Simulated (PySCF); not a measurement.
# NClO (nitrosyl chloride) at PBE/STO-6G

What is the vertical singlet–triplet gap of NClO (nitrosyl chloride) at PBE/STO-6G? Input form: a Python script.

Program for the calculation: PySCF 2.14.0.

19 further runs of the same task are left out: 9 that didn't finish, 10 set aside as unsound or not needed.

**Experimental background.**

Nitrosyl chloride is a bent triatomic molecule in which nitrogen is the central atom, bonded to oxygen and to chlorine. The properties below refer to the gas and are compiled values from reference works.

The Cl–N–O angle is 113.3° in the r0 structure, which is an effective geometry for the ground vibrational level [6]. The rotational constants of that level are A0 = 2.849 cm⁻¹, B0 = 0.191 cm⁻¹ and C0 = 0.179 cm⁻¹ [6]. Since B0 and C0 differ by only 0.012 cm⁻¹ while A0 is some fifteen times larger, the molecule is a near-prolate asymmetric top. Its total dipole moment is 1.9 D [5], and its first ionisation energy is 10.87 ± 0.01 eV [4].

The enthalpy of formation of the gas from the elements is 51.71 kJ/mol at 298.15 K [1]; a second work lists the standard value as 51.7 kJ/mol [3]. For the ideal gas at 0 K it is 12.83 ± 0.2 kcal/mol [2], or about 54 kJ/mol. The difference of about 2 kJ/mol between the two temperatures is in line with the heat contents involved, as the elements together take up slightly more heat on warming than the compound does. Zero-point motion makes the 0 K enthalpy higher, by roughly 0.7 kcal/mol, than the static energy difference between the molecule and its elements.

Sources

[1] a printed reference work, on standard thermodynamic data of inorganic substances
[2] a printed reference work, on enthalpies of formation of small gas molecules
[3] a printed reference work, on standard thermodynamic properties of inorganic substances
[4] a printed reference work, on gas-phase ionization energies and ion thermochemistry of chlorine compounds
[5] a printed reference work, on dielectric and surface properties of inorganic substances
[6] a printed reference work, on rotational constants and geometry of small molecules

This is context; the session makes no direct comparison.

**1. The system as given**

NClO has 3 atoms, charge 0, and is taken as a singlet. SMILES: `O=NCl`. Geometry: relaxed at PBE0-D4/def2-TZVP.

Bond lengths: O1–N2 1.127 Å, N2–Cl3 1.944 Å. Angles: O1–N2–Cl3 113.9°.

**2. The energy at PBE/STO-6G**

input.xyz reads:

```xyz
3
ClNO
O      1.000080    -0.338330     0.513880
N      0.052050    -0.599550    -0.035840
Cl    -1.052130     0.937900    -0.478040
```

run.py reads:

```python
# nitrosyl chloride
from pyscf import gto, dft

molecule = gto.M(
    atom='input.xyz',
    charge=0,
    verbose=3,
    max_memory=1860,
    basis='sto-6g',
)

mf = dft.RKS(molecule)
mf.xc = 'pbe'
mf.conv_tol = 1e-10
mf.grids.level = 5
mf.kernel()
if not mf.converged:
    mf = mf.newton().run(mf.mo_coeff, mf.mo_occ)

energy = mf.e_tot
print('E(%s) = %.9f' % ('PBE', energy))
```

Launch:

```console
OMP_NUM_THREADS=1 python run.py
```

Output:

```text
converged SCF energy = -587.669497744563
E(PBE) = -587.669497745
```

Wall time 3.3 s (1 thread of Arm Neoverse V1, shared host); peak memory 0.19 GiB.

**3. The triplet at the same level**

run.py reads:

```python
from pyscf import gto, dft

mol = gto.Mole()
mol.atom = 'O 1.000080 -0.338330 0.513880; N 0.052050 -0.599550 -0.035840; Cl -1.052130 0.937900 -0.478040'
mol.max_memory = 1860
mol.basis = 'sto-6g'
mol.verbose = 4
mol.spin = 2
mol.build()

calc0 = dft.UKS(mol, xc='pbe')
calc0.conv_tol = 1e-10
calc0.grids.level = 5
calc0.kernel()
if not calc0.converged:
    calc0 = calc0.newton().run(calc0.mo_coeff, calc0.mo_occ)

e_final = calc0.e_tot
print('Final energy', e_final)
```

Launch:

```console
OMP_NUM_THREADS=1 python run.py
```

Output:

```text
PySCF version 2.14.0

[INPUT] num. atoms = 3
[INPUT] num. electrons = 32
[INPUT] charge = 0
[INPUT] spin (= nelec alpha-beta = 2S) = 2
[INPUT] symmetry False subgroup None
[INPUT] Mole.unit = angstrom
[INPUT] Symbol           X                Y                Z      unit          X                Y                Z       unit  Magmom
[INPUT]  1 O      1.000080000000  -0.338330000000   0.513880000000 AA    1.889877302655  -0.639351039724   0.971092460891 Bohr   0.0
[INPUT]  2 N      0.052050000000  -0.599550000000  -0.035840000000 AA    0.098360244784  -1.132985297983  -0.067727784304 Bohr   0.0
[INPUT]  3 Cl    -1.052130000000   0.937900000000  -0.478040000000 AA   -1.988237547439   1.772374132230  -0.903364676587 Bohr   0.0

nuclear repulsion = 86.2494625031143
number of shells = 11
number of NR pGTOs = 114
number of NR cGTOs = 19
basis = sto-6g
ecp = {}

******** <class 'pyscf.dft.uks.UKS'> ********
method = UKS
initial guess = minao
damping factor = 0
level_shift factor = 0
DIIS = <class 'pyscf.scf.diis.CDIIS'>
diis_start_cycle = 1
diis_space = 8
diis_damp = 0
SCF conv_tol = 1e-10
SCF conv_tol_grad = None
SCF max_cycles = 50
direct_scf = True
direct_scf_tol = 1e-13
number electrons alpha = 17  beta = 15
XC library pyscf.dft.libxc version 7.0.0
    S. Lehtola, C. Steigemann, M. J.T. Oliveira, and M. A.L. Marques.,  SoftwareX 7, 1–5 (2018)
XC functionals = pbe
    J. P. Perdew, K. Burke, and M. Ernzerhof.,  Phys. Rev. Lett. 77, 3865 (1996)
    J. P. Perdew, K. Burke, and M. Ernzerhof.,  Phys. Rev. Lett. 78, 1396 (1997)
    J. P. Perdew, K. Burke, and M. Ernzerhof.,  Phys. Rev. Lett. 77, 3865 (1996)
    J. P. Perdew, K. Burke, and M. Ernzerhof.,  Phys. Rev. Lett. 78, 1396 (1997)
radial grids:
    Treutler-Ahlrichs [JCP 102, 346 (1995); DOI:10.1063/1.469408] (M4) radial grids

becke partition: Becke, JCP 88, 2547 (1988); DOI:10.1063/1.454033
pruning grids: <function nwchem_prune>
grids dens level: 5
symmetrized grids: False
atomic radii adjust function: <function treutler_atomic_radii_adjust>
small_rho_cutoff = 0
Set gradient conv threshold to 1e-05
tot grids = 128144
init E= -587.91309782511
[... the frontier-level lines of each cycle are left out ...]


cycle= 1 E= -587.54364416106  delta_E= 0.369  |g|= 0.224  |ddm|= 2.06


cycle= 2 E= -587.431947913745  delta_E= 0.112  |g|= 0.494  |ddm|= 0.901


cycle= 3 E= -587.574345550169  delta_E= -0.142  |g|= 0.0887  |ddm|= 0.601


cycle= 4 E= -587.579651916929  delta_E= -0.00531  |g|= 0.0295  |ddm|= 0.261


cycle= 5 E= -587.580899237998  delta_E= -0.00125  |g|= 0.00209  |ddm|= 0.0874


cycle= 6 E= -587.580903639069  delta_E= -4.4e-06  |g|= 0.000367  |ddm|= 0.00674


cycle= 7 E= -587.580903812207  delta_E= -1.73e-07  |g|= 6.9e-05  |ddm|= 0.00115


cycle= 8 E= -587.580903819665  delta_E= -7.46e-09  |g|= 1.33e-05  |ddm|= 0.000273


cycle= 9 E= -587.580903819824  delta_E= -1.58e-10  |g|= 1.74e-06  |ddm|= 4.14e-05


cycle= 10 E= -587.580903819827  delta_E= -2.96e-12  |g|= 1.81e-07  |ddm|= 6.55e-06


Extra cycle  E= -587.580903819826  delta_E= 4.55e-13  |g|= 3.24e-07  |ddm|= 1.01e-06
converged SCF energy = -587.580903819826  <S^2> = 2.0014252  2S+1 = 3.00095
Final energy -587.5809038198263
```

It took 4.5 s on 1 thread of Arm Neoverse V1, shared host; peak memory 0.2 GiB.

**4. Outcome**

At PBE/STO-6G:

```
                                        quantity          value
                           singlet: total energy  -587.66950 Eh
                          singlet: dipole moment         2.02 D
                            singlet: HOMO energy       -4.95 eV
                            singlet: LUMO energy       -2.66 eV
                          singlet: HOMO–LUMO gap        2.30 eV
                           triplet: total energy  -587.58090 Eh
                          triplet: dipole moment         0.81 D
     triplet: HOMO energy (highest over α and β)       -2.06 eV
                                   triplet: ⟨S²⟩          2.001
vertical energy of the triplet above the singlet       2.411 eV
```

**Reading.** At this shape the triplet lies 2.41 eV (56 kcal/mol) above the singlet. In a minimal basis such a difference can be off by several eV, whatever the method.
